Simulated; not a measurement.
**Li3Sn and its elements: formation energy from the elements in Python**

Is Li3Sn stable against its elements? A script is to give a formation energy from the elements; the system is Li3Sn and its elements.

Computed with an electronic-structure code, driven from Python. Level of theory: DFT LDA, plane waves, PAW.

**Experimental background.**

Gray tin (α-Sn): measured properties of the diamond-structure phase

In gray tin each atom is bound covalently to four tetrahedral neighbours in the diamond structure (Fd-3m), and reference works give a cubic lattice constant of 6.4892 Å at room temperature [4] and a density of 5.75 g/cm³ [7]. This open structure is the stable one only below the transition to metallic white tin at 286.2 K, so gray tin at room temperature is metastable.

The two phases lie close in energy. Forming gray tin from white tin at the transition has a compiled enthalpy of −2.25 kJ/mol [2]. That figure includes the thermal and zero-point energies of both phases, whose difference is not negligible beside so small a quantity, and it should not be equated with a static energy difference.

The lattice vibrations were measured on a bulk crystal at 90 K by inelastic neutron scattering, and the frequencies are quoted here from a compilation. The optical mode at Γ lies at 6.00 ± 0.06 THz [1]. At X the modes are TA 1.25 ± 0.06, LA/LO 4.67 ± 0.06 and TO 5.51 ± 0.08 THz; at L they are TA 1.00 ± 0.04, LA 4.15 ± 0.04, LO 4.89 ± 0.08 and TO 5.74 ± 0.12 THz [1]. The compiled molar heat capacity at constant pressure is 19.09 J/(mol K) at 100 K [1] and 25.656 J/(mol K) at the transition [2]. A compiled standard entropy of 44.8 J/(mol K) [8] is slightly above the usual value, near 44.

The bonding leaves no gap between filled and empty states: the compiled band gap at 300 K is 0.0 eV [6], as expected of a zero-gap semimetal. The light electron at Γ8 has a density-of-states mass of 0.0236 ± 0.0002 m₀ at 1.3 K [10]. Interband magnetoreflection gives hole masses of 0.195 m₀ at Γ8 and 0.058 m₀ at Γ7 [10]. Infrared reflectance at room temperature gives a high-frequency dielectric constant of 24 [9].

At higher energies, reflectance shows a valence-band splitting of 0.47 eV in the E1 peak [14]. The same compilation places the X4 to X1 transition at 3.5 eV at room temperature [14], but this is an old assignment of the E2 peak, and the number is safer as a peak position than as a level separation at X.

One value comes from a strained film. For 20 nm of α-Sn grown by molecular-beam epitaxy on InSb(100), under about 0.22 % in-plane compression, conversion electron Mössbauer spectroscopy at room temperature gives a ¹¹⁹Sn isomer shift of 2.13 ± 0.01 mm/s relative to SnO₂ [5]. The α-Sn peak dominates the spectra, with a small SnO₂ peak beside it [5].

Some values filed under gray tin belong to white tin and are no test of the diamond structure. Among them are the superconducting critical temperature of 3.722 ± 0.001 K [13], the resistivity of 11.4 × 10⁻⁶ Ω cm at 20 °C [11] and the sublimation enthalpy of 301.2 ± 1.7 kJ/mol at 298.15 K [3]. A linear expansion coefficient of 21.2 × 10⁻⁶ /K at room temperature [12] probably belongs there too, since gray tin expands far less.

Sources

[1] a printed reference work, on heat capacities and phonon frequencies of group IV semiconductors
[2] a printed reference work, on thermodynamic properties of polymorphic elements and minerals
[3] a printed reference work, on standard thermochemical values of elements and compounds
[4] a printed reference work, on crystal structure and properties of common semiconductors
[5] "Structural and electronic properties of the pure and stable elemental 3D topological Dirac semimetal $\alpha$-Sn" (2019, arXiv:1912.01470)
[6] a printed reference work, on band gaps and properties of common semiconductors
[7] a printed reference work, on properties of elemental and III-V semiconductors
[8] a printed reference work, on standard thermodynamic properties of inorganic and organic substances
[9] a printed reference work, on dielectric, optical and structural data of semiconductors
[10] a printed reference work, on effective masses and transport in group IV semiconductors
[11] a printed reference work, on electrical resistivities of metals, alloys and insulators
[12] a printed reference work, on dielectric and thermal expansion data for electronic materials
[13] a printed reference work, on critical temperatures and properties of superconducting elements
[14] a printed reference work, on interband reflectance and modulation spectroscopy of semiconductors

The values used for the comparison:

“Unusual Valence State in the Antiperovskites Sr3SnO and Sr3PbO Revealed by X-ray Photoelectron Spectroscopy”, 2019, arxiv:1909.12270 quotes, for a bulk crystal of Sn: lattice constant a 6.489 Å.

The runs below are set against these values where they give the same quantity.

### 1 The structure

Li3Sn Fm-3m: The structure is cubic, space group Fm-3m (No. 225). The conventional cell has a = 6.544 Å, b = 6.544 Å, c = 6.544 Å, α = 90.00°, β = 90.00°, γ = 90.00°. Li (site symmetry -43m) has 4 Li at 2.83 Å and 4 Sn at 2.83 Å as nearest neighbours. Li (site symmetry m-3m) is surrounded by 8 Li at 2.83 Å. Sn (site symmetry m-3m) is surrounded by 8 Li at 2.83 Å.

Li Im-3m: Symmetry: Im-3m, No. 229, cubic system. The conventional cell has a = 3.509 Å, b = 3.509 Å, c = 3.509 Å, α = 90.00°, β = 90.00°, γ = 90.00°. Li (site symmetry m-3m) is surrounded by 8 Li at 3.04 Å.

Sn Fd-3m: The structure is cubic, space group Fd-3m (No. 227). The conventional cell has a = 6.467 Å, b = 6.467 Å, c = 6.467 Å, α = 90.00°, β = 90.00°, γ = 90.00°. Around Sn (site symmetry -43m) lie 4 Sn at 2.80 Å.

The script reads li3sn_li3sn.extxyz:

```xyz
4
Lattice="0.0 3.27187208 3.27187208 3.27187208 0.0 3.27187208 3.27187208 3.27187208 0.0" Properties=species:S:1:pos:R:3 pbc="T T T"
Li    1.63593604    1.63593604    1.63593604
Li    4.90780812    4.90780812    4.90780812
Li    3.27187208    3.27187208    3.27187208
Sn    0.00000000    0.00000000    0.00000000
```

Input file li3sn_li.xyz:

```xyz
1
Lattice="-1.75465 1.75465 1.75465 1.75465 -1.75465 1.75465 1.75465 1.75465 -1.75465" Properties=species:S:1:pos:R:3 pbc="T T T"
Li    0.00000000    0.00000000    0.00000000
```

Input file li3sn_sn.vasp:

```text
Sn
1.0
   0.00000000    3.23334280    3.23334280
   3.23334280    0.00000000    3.23334280
   3.23334280    3.23334280    0.00000000
Sn
2
Direct
   0.00000000    0.00000000    0.00000000
   0.25000000    0.25000000    0.25000000
```

### 2 The code

The input, formation_li3sn.py:

```python
'''Heat of formation of Li3Sn at zero temperature, after relaxing cells and atoms.'''

from collections import Counter
import warnings

import dft
from ase.io import read
import numpy as np


def compute(name, crystal):
    calc = (
        crystal.calculation()
        .functional('lda')
        .basis(520)  # plane waves up to this kinetic energy
        .kpoints(spacing=0.33)  # the mesh must be finer for metals
        .occupations('cold', width=0.05)  # fractional filling near the Fermi level
        .stress()  # positive in compression
    )
    calc = calc.relax(force_tolerance=0.02, max_steps=40, cell=True)
    return calc.run()


def counts(outcome):
    return Counter(site.symbol for site in outcome.lattice.sites)

def formation_energy(outcome, mu):
    n = counts(outcome)
    return (outcome.report['energy_sigma0_ev'] - sum(k * mu[element] for element, k in n.items())) / sum(n.values())


def volume_per_atom(outcome):
    return abs(np.linalg.det(outcome.lattice.cell_ang)) / len(outcome.lattice.sites)


def main() -> None:
    warnings.simplefilter('ignore')

    phases = {}
    li3sn = dft.Crystal.from_extxyz('li3sn_li3sn.extxyz')
    phases['Li3Sn'] = li3sn
    li = dft.Crystal.from_extxyz('li3sn_li.xyz')
    phases['Li'] = li
    atoms = read('li3sn_sn.vasp', format='vasp')
    sn = dft.Crystal.from_ase(atoms)
    phases['Sn'] = sn

    done = {}
    for name, crystal in phases.items():
        done[name] = compute(name, crystal)
        print(f'{name}: {done[name].report["energy_sigma0_ev"]:.4f} eV, {len(done[name].lattice.sites)} atoms')

    # chemical potentials of the elements at zero temperature
    references = {'Li': 'Li', 'Sn': 'Sn'}
    mu = {element: done[name].report['energy_sigma0_ev'] / len(done[name].lattice.sites) for element, name in references.items()}

    target = done['Li3Sn']
    heat = formation_energy(target, mu)
    n = counts(target)
    print('cell content:', dict(n), ' volume', round(volume_per_atom(target), 3), 'A^3/atom')
    print('formation energy', round(heat, 4), 'eV/atom,', round(heat * sum(n.values()), 4), 'eV per cell')
    print('bound against the elements' if heat < 0 else 'unbound against the elements')


if __name__ == '__main__':
    main()
```

### 3 The calls as engine input

The package turns the script's settings into the engine's input (first run):

```yaml
crystal:
  lattice:
    - [0.0, 3.27187208, 3.27187208]
    - [3.27187208, 0.0, 3.27187208]
    - [3.27187208, 3.27187208, 0.0]
  atoms:
    - { symbol: Li, position: [0.25, 0.25, 0.25] }
    - { symbol: Li, position: [0.75, 0.75, 0.75] }
    - { symbol: Li, position: [0.5, 0.5, 0.5] }
    - { symbol: Sn, position: [0.0, 0.0, 0.0] }
basis:
  ecutwfc: 520.0
kpoints:
  mp_grid:
    kspacing: 0.33
hamiltonian:
  xc: lda
scf:
  occupations:
    method: cold
    width: 0.05
relax:
  f_tol: 0.02
  max_steps: 40
  cell: {}
output:
  stress: true
```

### 4 The run

The run is started by

```bash
$ python formation_li3sn.py
```

Log:

```text
Li3Sn: -6486.2636 eV, 4 atoms
Li: -201.6270 eV, 1 atoms
Sn: -11758.9944 eV, 2 atoms
cell content: {<Element.LI: 'Li'>: 3, <Element.SN: 'Sn'>: 1}  volume 16.272 A^3/atom
formation energy -0.4713 eV/atom, -1.8854 eV per cell
bound against the elements
```

It took 14 s on 1 thread of Arm Neoverse V1, shared host; peak memory 0.46 GiB.

### 5 Inputs of later runs

The engine's inputs for the other runs:

Run 2, against run 1:

```diff
@@ -3,3 +3,3 @@
-    - [0.0, 3.27187208, 3.27187208]
-    - [3.27187208, 0.0, 3.27187208]
-    - [3.27187208, 3.27187208, 0.0]
+    - [-1.75465, 1.75465, 1.75465]
+    - [1.75465, -1.75465, 1.75465]
+    - [1.75465, 1.75465, -1.75465]
@@ -7,4 +7 @@
-    - { symbol: Li, position: [0.25, 0.25, 0.25] }
-    - { symbol: Li, position: [0.75, 0.75, 0.75] }
-    - { symbol: Li, position: [0.5, 0.5, 0.5] }
-    - { symbol: Sn, position: [0.0, 0.0, 0.0] }
+    - { symbol: Li, position: [0.0, 0.0, 0.0] }
```

Run 3, against run 1:

```diff
@@ -3,3 +3,3 @@
-    - [0.0, 3.27187208, 3.27187208]
-    - [3.27187208, 0.0, 3.27187208]
-    - [3.27187208, 3.27187208, 0.0]
+    - [0.0, 3.2333428, 3.2333428]
+    - [3.2333428, 0.0, 3.2333428]
+    - [3.2333428, 3.2333428, 0.0]
@@ -7,3 +6,0 @@
-    - { symbol: Li, position: [0.25, 0.25, 0.25] }
-    - { symbol: Li, position: [0.75, 0.75, 0.75] }
-    - { symbol: Li, position: [0.5, 0.5, 0.5] }
@@ -10,0 +8 @@
+    - { symbol: Sn, position: [0.25, 0.25, 0.25] }
```

### 6 What each run gave

One row for each of the 3 runs:

```csv
run,system,space group at the end,energy (eV/atom),from the elements (meV/atom),final volume (Å³/atom),pressure (GPa),SCF cycles in all,CPU time (s)
1,Li3Sn (4 atoms),Fm-3m,-1621.5659,-471.3,16.27,0.00,22,6.1
2,Li (1 atom),Im-3m,-201.6270,0.0,19.14,-0.02,17,1.5
3,Sn (2 atoms),Fd-3m,-5879.4972,0.0,33.95,0.00,21,5.1
```

Energies are extrapolated to zero smearing width, as in the script. Totals carry meaning only in balanced differences at one level of theory.

### 7 The relaxation of run 2, step by step

Step by step:

```csv
step,energy from step 1 (eV/cell),largest force component (eV/Å),pressure (GPa),volume (Å³)
1,0.0000,0.0000,-1.50,21.61
2,-0.0083,0.0000,-0.95,20.53
3,-0.0126,0.0000,0.18,18.90
4,-0.0127,0.0000,-0.02,19.14
5,-0.0127,0.0000,-0.02,19.14
```

Step 1 is the start. Step 5 repeats the geometry before it on a plane-wave basis chosen anew for that cell, so its energy need not be comparable with the rows above.

Lengths and angles in the start's conventional setting:

|  | before | after | change |
| --- | --- | --- | --- |
| a (Å) | 3.509 | 3.370 | -4.0 % |
| b (Å) | 3.509 | 3.370 | -4.0 % |
| c (Å) | 3.509 | 3.370 | -4.0 % |
| volume (Å³/atom) | 21.61 | 19.14 | -11.4 % |
| shortest distance (Å) | 3.039 | 2.919 | -4.0 % |
| space group (0.01 Å) | Im-3m | Im-3m | same |

The run keeps the 48 symmetry operations of the start, so it could not have lowered the symmetry.

### 8 The relaxation of run 3, step by step

The steps of the relaxation:

| step | energy from step 1 (eV/cell) | largest force component (eV/Å) | pressure (GPa) | volume (Å³) |
| --- | --- | --- | --- | --- |
| 1 | 0.0000 | 0.0000 | 0.19 | 67.61 |
| 2 | -0.0001 | 0.0000 | -0.12 | 68.07 |
| 3 | -0.0002 | 0.0000 | 0.00 | 67.89 |
| 4 | -0.0002 | 0.0000 | 0.00 | 67.89 |

Step 1 is the start. Step 4 repeats the geometry before it on a plane-wave basis chosen anew for that cell, so its energy need not be comparable with the rows above.

Lengths and angles in the start's conventional setting:

|  | before | after | change |
| --- | --- | --- | --- |
| a (Å) | 6.467 | 6.476 | +0.1 % |
| b (Å) | 6.467 | 6.476 | +0.1 % |
| c (Å) | 6.467 | 6.476 | +0.1 % |
| volume (Å³/atom) | 33.80 | 33.95 | +0.4 % |
| shortest distance (Å) | 2.800 | 2.804 | +0.1 % |
| space group (0.01 Å) | Fd-3m | Fd-3m | same |

The run keeps the 48 symmetry operations of the start, so it could not have lowered the symmetry.

### 9 What came out

```
                                 quantity          value
                            runs compared              3
energy of Li3Sn (run 1) from the elements  -471 meV/atom
```

**Reading.** Li3Sn lies 471 meV/atom below its elements, which says nothing yet of competing compounds. In run 2, the volume shrank by 11.4 % over 3 moves, and the space group stayed Im-3m. Measured lattice constant a of Sn: 6.489 Å (quoted in “Unusual Valence State in the Antiperovskites Sr3SnO and Sr3PbO Revealed by X-ray Photoelectron Spectroscopy”, 2019, arxiv:1909.12270). This calculation gives 6.476 Å (-0.2 %). That is the cell relaxed with LDA, without thermal expansion or zero-point motion. In run 3, over 2 moves the cell grew by 0.4 % in volume, and the space group stayed Fd-3m. Reading the output:
- For the metals among these cells the mesh is coarse, so their volumes and pressures are rough.
- The compound is the structure given, not necessarily its lowest; energies are at zero temperature, with no correction for gases. A semilocal functional's error on such energies is often 0.05 to 0.1 eV an atom, and 0.1 to 0.3 eV against gases such as O2 or F2.
